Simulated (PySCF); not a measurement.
**HNO2 (nitrous acid): CCSDTQ/STO-3G**

Aim: the energy change on altering one bond length of HNO2 (nitrous acid) at CCSDTQ/STO-3G, from 2 runs. The job is set up through a Python script.

The results are computed with PySCF 2.14.0.

11 further runs of the same task are left out: 11 set aside as unsound or not needed.

**What is known from experiment.**

Nitrous acid has planar trans and cis conformers, which need separate calculations. For the ideal gas at 0 K, a reference work gives formation enthalpies from the elements of $-17.37 \pm 0.32$ kcal/mol (trans) and $-16.85 \pm 0.32$ kcal/mol (cis) [1]. Another compilation gives $-78.66$ and $-76.57$ kJ/mol, respectively, for the gas [2]; these fit room temperature rather than 0 K, since the thermal shift makes the formation enthalpy more negative by roughly 6 kJ/mol. Both place trans lower, by $0.52$ kcal/mol [1] and $2.09$ kJ/mol [2]. Zero-point energy makes the 0 K formation enthalpies less negative than static reaction energies, by roughly 5 kcal/mol. The total dipole moment of the gas-phase cis conformer is compiled as $1.423$ D [4].

Infrared spectra were taken at 11 K in solid argon, on material sublimed from electron-irradiated ice and redeposited with the argon; both conformers were identified by comparison with literature band positions [3]. The trans lines include the O–H stretch at $3568.4$ cm$^{-1}$, the N=O stretch at $1688.1$ cm$^{-1}$ and, as the lower member of a close pair, the N–O–H bend at $1263.8$ cm$^{-1}$ [3]. For cis, the N=O stretch lies at $1632.8$ cm$^{-1}$ and the N–O stretch at $850.2$ cm$^{-1}$ [3]. These are anharmonic fundamentals of a molecule held in a matrix. A harmonic calculation should place the O–H stretch higher, by roughly 200 cm$^{-1}$, mostly through anharmonicity, with a smaller contribution from the lowering of this mode by argon.

Sources

[1] a printed reference work, on enthalpies of formation of small gas molecules
[2] a printed reference work, on thermochemical data and chemical exergy of inorganic compounds
[3] "VIZSLA -- Versatile Ice Zigzag Sublimation Setup for Laboratory Astrochemistry" (2021, arXiv:2107.00445)
[4] a printed reference work, on electric dipole moments of small molecules

The runs below aren't set against these values.

### Step 1. Starting point

HNO2: 4 atoms, total charge 0, spin state singlet. As SMILES, `O=NO`. The shape is that of a GFN2-xTB optimisation.

Bond lengths: O1–N2 1.181 Å, N2–O3 1.392 Å, O3–H4 0.968 Å. Angles: O1–N2–O3 113.7°, N2–O3–H4 106.9°.

### Step 2. A single-point energy at CCSDTQ/STO-3G

File calc.py:

```python
# nitrous acid
from pyscf import gto, scf, cc

system = gto.Mole()
system.atom = 'O 0.424700 0.045690 1.471310; N 0.319310 -0.411420 0.387280; O -0.357270 0.415910 -0.505360; H -0.386730 -0.050180 -1.353230'
system.verbose = 3
system.max_memory = 1860
system.basis = 'sto-3g'
system.build()

calc0 = scf.RHF(system)
calc0.conv_tol = 1e-10
calc0.kernel()
if not calc0.converged:
    calc0 = calc0.newton().run(calc0.mo_coeff, calc0.mo_occ)

mycc = cc.CCSDTQ(calc0, frozen=3)
mycc.kernel()
e_tot = mycc.e_tot
print('E(%s) = %.9f' % ('CCSDTQ', e_tot))
```

On the command line:

```console
$ OMP_NUM_THREADS=1 python calc.py
```

The log of the run:

```text
converged SCF energy = -201.906896579844
_make_eris_incore_RCCSDTQ
RCCSDTQ converged
E(RCCSDTQ) = -202.1041838908253   E_corr = -0.197287310981233
E_corr(same-spin) = -0.031563070624823
E_corr(oppo-spin) = -0.16572424035641
E(CCSDTQ) = -202.104183891
```

Wall time 23 s (1 thread of Arm Neoverse V1, shared host); peak memory 0.13 GiB.

### Step 3. The distorted shape

File job.py:

```python
from pyscf import gto, scf, cc

mol = gto.M(
    atom='''
O        0.439431       0.278747       1.895267
N        0.334041      -0.178363       0.811237
O       -0.342539       0.648967      -0.081403
H       -0.386730      -0.050180      -1.353230
''',
    verbose=3,
    basis='sto-3g',
    spin=0,
    max_memory=1860,
)

mf = scf.RHF(mol)
mf.conv_tol = 1e-10
mf.kernel()
if not mf.converged:
    mf = mf.newton().run(mf.mo_coeff, mf.mo_occ)

mycc = cc.CCSDTQ(mf, frozen=3)
mycc.kernel()
e_tot = mycc.e_tot
print('E(%s) = %.9f' % ('CCSDTQ', e_tot))
```

On the command line:

```console
$ OMP_NUM_THREADS=1 python job.py
```

The log of the run:

```text
converged SCF energy = -201.7920133017
_make_eris_incore_RCCSDTQ
RCCSDTQ converged
E(RCCSDTQ) = -202.0408597058474   E_corr = -0.2488464041472036
E_corr(same-spin) = -0.033276347816886
E_corr(oppo-spin) = -0.215570056330318
E(CCSDTQ) = -202.040859706
```

It took 29 s on 1 thread of Arm Neoverse V1, shared host; peak memory 0.13 GiB.

### Step 4. Results

Level: CCSDTQ/STO-3G, 3 core orbitals frozen.

```
                                                         quantity          value
                                        first shape: total energy  -202.10418 Eh
                first shape: dipole moment (Hartree–Fock density)         1.72 D
                 first shape: HOMO energy (Hartree–Fock orbitals)       -8.98 eV
                 first shape: LUMO energy (Hartree–Fock orbitals)        6.34 eV
               first shape: HOMO–LUMO gap (Hartree–Fock orbitals)       15.31 eV
         first shape: correlation energy (3 core orbitals frozen)     -197.3 mEh
                                       first shape: T1 diagnostic          0.022
                                    distorted shape: total energy  -202.04086 Eh
            distorted shape: dipole moment (Hartree–Fock density)         1.73 D
             distorted shape: HOMO energy (Hartree–Fock orbitals)       -8.76 eV
             distorted shape: LUMO energy (Hartree–Fock orbitals)        6.42 eV
           distorted shape: HOMO–LUMO gap (Hartree–Fock orbitals)       15.18 eV
     distorted shape: correlation energy (3 core orbitals frozen)     -248.8 mEh
                                   distorted shape: T1 diagnostic          0.026
energy change with the O3–H4 bond stretched from 0.968 to 1.452 Å       1.723 eV
```

**Reading.** With the O3–H4 bond stretched from 0.968 to 1.452 Å the energy rises by 1.72 eV (166 kJ/mol). The first shape isn't relaxed at this level, so the change isn't measured from a minimum. The minimal basis adds a large error of its own.
